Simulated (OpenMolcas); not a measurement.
# doublet CH3F+ at 3 levels

Wanted: a comparison of 3 runs (UHF/STO-3G, UB3LYP/STO-3G, ROCCSD(T)/STO-3G) of doublet CH3F+. 

The calculation is run with OpenMolcas 26.06.

**Experimental background.**

The species is fluoromethane, a symmetric top of C₃ᵥ symmetry, and most of the values are compiled ones from reference works. The compiled geometry has a C–F bond of 1.383 Å, a C–H bond of 1.100 Å and an H–C–H angle of 110.6° [6]; a rounded C–F length of 139 pm is also tabulated [10]. Hard X-ray diffraction on the fluid near and above its critical point gave a C–F distance of 1.416 ± 0.008 Å, independent of density [9]. This distance, called an equilibrium one in the source, comes from a Debye-equation fit with a separate displacement parameter [9]. It exceeds the compiled 1.383 Å by 0.033 Å, about four times its stated uncertainty, and is unusually long for this molecule, so it is a poor reference for the free-molecule geometry. The rotational constant B, perpendicular to the symmetry axis, is 25536.12 MHz [8]. An older microwave value of 0.851204 cm⁻¹ [7] is about 0.07% lower on conversion; the former is preferred because it matches the well-established ground-state constant.

The C–F stretch ν₃ of the isolated monomer lies at 1048.6 cm⁻¹ in the infrared [13]. An older compiled value puts the CH₃ deformation ν₂ at 1468 cm⁻¹ [14], but this figure is closer to the degenerate deformation ν₅, which lies slightly above ν₂, so the assignment is doubtful. The electric dipole moment is given as 6.19 × 10⁻³⁰ C m [1], 1.85 D [2] and 1.858 D [3], which agree to within 0.01 D. The mean static polarisability, from the dielectric constant, is 3.30 × 10⁻⁴⁰ C² m² J⁻¹ [1].

Photoelectron spectroscopy gives an adiabatic ionisation energy of 12.54 eV and a vertical one of 13.05 eV for the 2e orbital [4]; another compilation has 12.47 eV for the first ionisation energy [5]. The vertical value is the one to set beside a calculation at the fixed geometry of the neutral molecule. Core-level binding energies from X-ray photoelectron spectroscopy are 293.6 ± 0.2 eV for C 1s and 692.4 ± 0.2 eV for F 1s [11]. The proton affinity is 598.9 kJ/mol [12], and the C–F bond strength, for dissociation into CH₃ and F, is 460 kJ/mol [10]. Relative to a static calculation, anharmonicity lowers the C–F stretch by roughly 20–30 cm⁻¹, zero-point energy lowers the bond strength by roughly 25 kJ/mol, and the dielectric polarisability includes a positive vibrational part beyond the electronic one.

The compiled ¹H NMR shifts of the methyl protons are 4.26 ppm [18], 4.3 ppm [17] and 4.5 ppm [16], and the geminal ²J(H–H) coupling is −9.6 Hz [15]; these are suited only to coarse comparison.

Sources

[1] a printed reference work, on molecular polarisabilities and hyperpolarisabilities of small molecules
[2] a printed reference work, on gas-phase electric dipole moments of small molecules
[3] a printed reference work, on permittivity and dipole moments of gases
[4] a printed reference work, on ionization energies of small gas-phase molecules
[5] a printed reference work, on gas-phase proton affinities and ionisation energies
[6] a printed reference work, on calculated and experimental geometries of small molecules
[7] a printed reference work, on microwave rotational spectroscopy of symmetric top molecules
[8] a printed reference work, on rotational energy levels of symmetric rotor molecules
[9] "The structure of fluid trifluoromethane and methylfluoride" (2000, arXiv:cond-mat/0006157)
[10] a printed reference work, on naming, properties and preparation of alkyl halides
[11] a printed reference work, on core-level binding energies of small gas molecules
[12] a printed reference work, on gas-phase proton affinities of small molecules
[13] a printed reference work, on infrared predissociation spectroscopy of size-selected molecular clusters
[14] a printed reference work, on photoelectron spectra of fluoromethanes and halogenated ethane
[15] a printed reference work, on geminal proton coupling constants in NMR spectroscopy
[16] a printed reference work, on proton NMR chemical shifts of organic groups
[17] a printed reference work, on proton NMR shifts, units and azeotrope tables
[18] a printed reference work, on proton NMR chemical shifts and substituent effects

This is context; the session makes no direct comparison.

## Step 1: The molecule

CH3F+: 5 atoms, total charge +1, spin state doublet. As SMILES of the parent species, `CF`. The coordinates come from a PBE0-D4/def2-TZVP relaxation. That shape belongs to the parent species and isn't relaxed for this state.

Bond lengths: C1–F2 1.376 Å, C1–H3 1.092 Å, C1–H4 1.092 Å, C1–H5 1.092 Å. Angles: F2–C1–H3 109.1°, F2–C1–H4 109.1°, F2–C1–H5 109.1°, H3–C1–H4 109.9°, H3–C1–H5 109.9°, H4–C1–H5 109.9°.

## Step 2: The energy at UHF/STO-3G (run 1)

File job.inp:

```
* CH3F Hartree-Fock
&GATEWAY
BasLib=$CurrDir
Coord
5
angstrom
C       -0.050700       0.032900       0.007800
F        1.094100      -0.710500      -0.168600
H       -0.918700      -0.626900      -0.058000
H       -0.104800       0.796000      -0.772000
H       -0.019800       0.508500       0.990700
Basis=STO-3G
Group=NoSym
&SEWARD
&SCF
UHF
Charge=1
Spin=2
Thresholds=1e-10 1e-07 1e-07 1e-05
PrOrbitals=1 1
```

The basis set STO-3G is read from a file made from the Basis Set Exchange's data (not shown).

Command:

```console
export MOLCAS_MEM=1860
pymolcas job.inp > job.log
```

Output:

```text
--- Start Module: gateway ---
[...]
--- Stop Module: gateway /rc=_RC_ALL_IS_WELL_ ---
--- Start Module: seward ---
[...]
      Basis functions           13
--- Stop Module: seward /rc=_RC_ALL_IS_WELL_ ---
--- Start Module: scf ---
[...]
       Convergence after 115 Iterations
[...]
::    Total SCF energy                               -136.8309731453
[...]
      Total spin, S                                     0.5019075049
[...]
      Total electronic charge=   17.000000
      Total            charge=    1.000000
[...]
      Dipole Moment (debye):
      Origin of the operator (angstrom)=    0.5622   -0.3651   -0.0866
                   X= -1.0362E+00               Y=  8.3281E-01               Z=  1.6865E-01           Total=  1.3401E+00
      Center of Charge (angstrom)
[...]
--- Stop Module: scf /rc=_RC_ALL_IS_WELL_ ---
[...]
```

It took 3.9 s on 1 thread of Arm Neoverse V2, shared host; peak memory 0.37 GiB.

## Step 3: A single-point energy at UB3LYP/STO-3G (run 2)

File job.inp:

```
&GATEWAY
  BasLib
  $CurrDir
  Coord
  5
  angstrom
  C       -0.050700       0.032900       0.007800
  F        1.094100      -0.710500      -0.168600
  H       -0.918700      -0.626900      -0.058000
  H       -0.104800       0.796000      -0.772000
  H       -0.019800       0.508500       0.990700
  Basis
  STO-3G
  Group
  NoSym

&SEWARD
  GridInput
  Grid=UltraFine
  End of Grid

&SCF
  UHF
  Charge
  1
  Spin
  2
  KSDFT
  B3LYP
  Thresholds
  1e-10 1e-07 1e-07 1e-05
  PrOrbitals
  1 1
```

The basis set STO-3G is read from a file made from the Basis Set Exchange's data (not shown).

Command:

```console
export MOLCAS_MEM=1860
pymolcas job.inp > job.log
```

Output:

```text
--- Start Module: gateway ---
[...]
--- Stop Module: gateway /rc=_RC_ALL_IS_WELL_ ---
--- Start Module: seward ---
[...]
      Basis functions           13
--- Stop Module: seward /rc=_RC_ALL_IS_WELL_ ---
--- Start Module: scf ---
[...]
       Convergence after  33 Iterations
[...]
::    Total KS-DFT energy                            -137.4230546451
[...]
      Total spin, S                                     0.5007310204
[...]
      Total electronic charge=   17.000000
      Total            charge=    1.000000
[...]
      Dipole Moment (debye):
      Origin of the operator (angstrom)=    0.5622   -0.3651   -0.0866
                   X= -1.6306E+00               Y=  1.2565E+00               Z=  4.2990E-02           Total=  2.0590E+00
      Center of Charge (angstrom)
[...]
--- Stop Module: scf /rc=_RC_ALL_IS_WELL_ ---
[...]
```

It took 11 s on 1 thread of Arm Neoverse V2, shared host; peak memory 0.37 GiB.

## Step 4: The energy at ROCCSD(T)/STO-3G (run 3)

File job.inp:

```
&GATEWAY
 BasLib
 $CurrDir
 Coord
 5
 angstrom
 C       -0.050700       0.032900       0.007800
 F        1.094100      -0.710500      -0.168600
 H       -0.918700      -0.626900      -0.058000
 H       -0.104800       0.796000      -0.772000
 H       -0.019800       0.508500       0.990700
 Basis
 STO-3G
 Group
 NoSym

&SEWARD

&SCF
 UHF
 Charge
 1
 Spin
 2
 Thresholds
 1e-10 1e-07 1e-07 1e-05
 PrOrbitals
 1 1

&RASSCF
 FileOrb
 $Project.UnaOrb
 Spin
 2
 Nactel
 1 0 0
 Inactive
 8
 Ras2
 1
 OutOrbitals
 Canonical
 OrbListing
 Nothing

&MOTRA
 JobIph
 Frozen
 2

&CCSDT
 CCT
 Triples
 3
 Iterations
 80
 Accuracy
 1e-08
 Extrapolation
 5 4
```

The basis set STO-3G is read from a file made from the Basis Set Exchange's data (not shown).

Command:

```console
export MOLCAS_MEM=1860
pymolcas job.inp > job.log
```

Output:

```text
--- Start Module: gateway ---
[...]
--- Stop Module: gateway /rc=_RC_ALL_IS_WELL_ ---
[...]
      Basis functions           13
[...]
       Convergence after 115 Iterations
[...]
::    Total SCF energy                               -136.8309731453
[...]
      Total spin, S                                     0.5019075049
[...]
      Number of active orbitals                  1
[...]
      Spin quantum number                      0.5
[...]
      Active orbitals                            1
[...]
      Number of CSFs                             1
[...]
      Number of root(s) required                 1
[...]
      Convergence after  7 iterations
[...]
      printout of CI-coefficients larger than  0.05 for root  1
      energy=    -136.829757
      conf/sym  1     Coeff  Weight
             1  u   1.00000 1.00000
      Natural orbitals and occupation numbers for root  1
      sym 1:   1.000000
      ************************************************************************************************************************
      *                                                    Final results                                                     *
[...]
::    RASSCF root number  1 Total energy:   -136.82975679
[...]
      Total electronic charge=   17.000000
      Total            charge=    1.000000
[...]
      Dipole Moment (debye):
      Origin of the operator (angstrom)=    0.5622   -0.3651   -0.0866
                   X= -1.0347E+00               Y=  8.3214E-01               Z=  1.6874E-01           Total=  1.3385E+00
      Center of Charge (angstrom)
[...]
--- Start Module: motra ---
[...]
      *** WARNING: Default frozen orbitals is overwritten by user input.
      *** Default values:   2
[...]
--- Stop Module: motra /rc=_RC_ALL_IS_WELL_ ---
--- Start Module: ccsdt ---
[...]
      Convergence after                    16  Iterations
      Total energy (diff) :    -136.91767312      -0.00000001
[...]
 METHOD                       : CCSD+T(CCSD)+<T3(1)WT1>+<T3(1)UT2> = CCSD(T)
[...]
       CCSD     =      -136.9176731177446
[...]
--- Stop Module: ccsdt /rc=_RC_ALL_IS_WELL_ ---
[...]
```

Wall time 4.5 s (1 thread of Arm Neoverse V2, shared host); peak memory 0.37 GiB.

## Step 5: All runs side by side

```csv
run,level,integration grid,frozen core orbitals,energy (Eh),HOMO energy (eV),LUMO energy (eV),⟨S²⟩,wall time
1,UHF/STO-3G,–,–,-136.830973,-23.14,-6.76,0.754,3.9 s
2,UB3LYP/STO-3G,UltraFine,–,-137.423055,-18.13,-15.07,0.751,11 s
3,ROCCSD(T)/STO-3G,–,2,-136.920878,–,–,–,4.5 s
```

## Step 6: Results

```
             quantity          value
  run 3: total energy  -136.92088 Eh
run 3: (T) correction      -3.21 mEh
```

What this shows: In runs 1, 2, 3 the basis is minimal, so the values are rough. All runs together took 20 s, the longest 11 s.
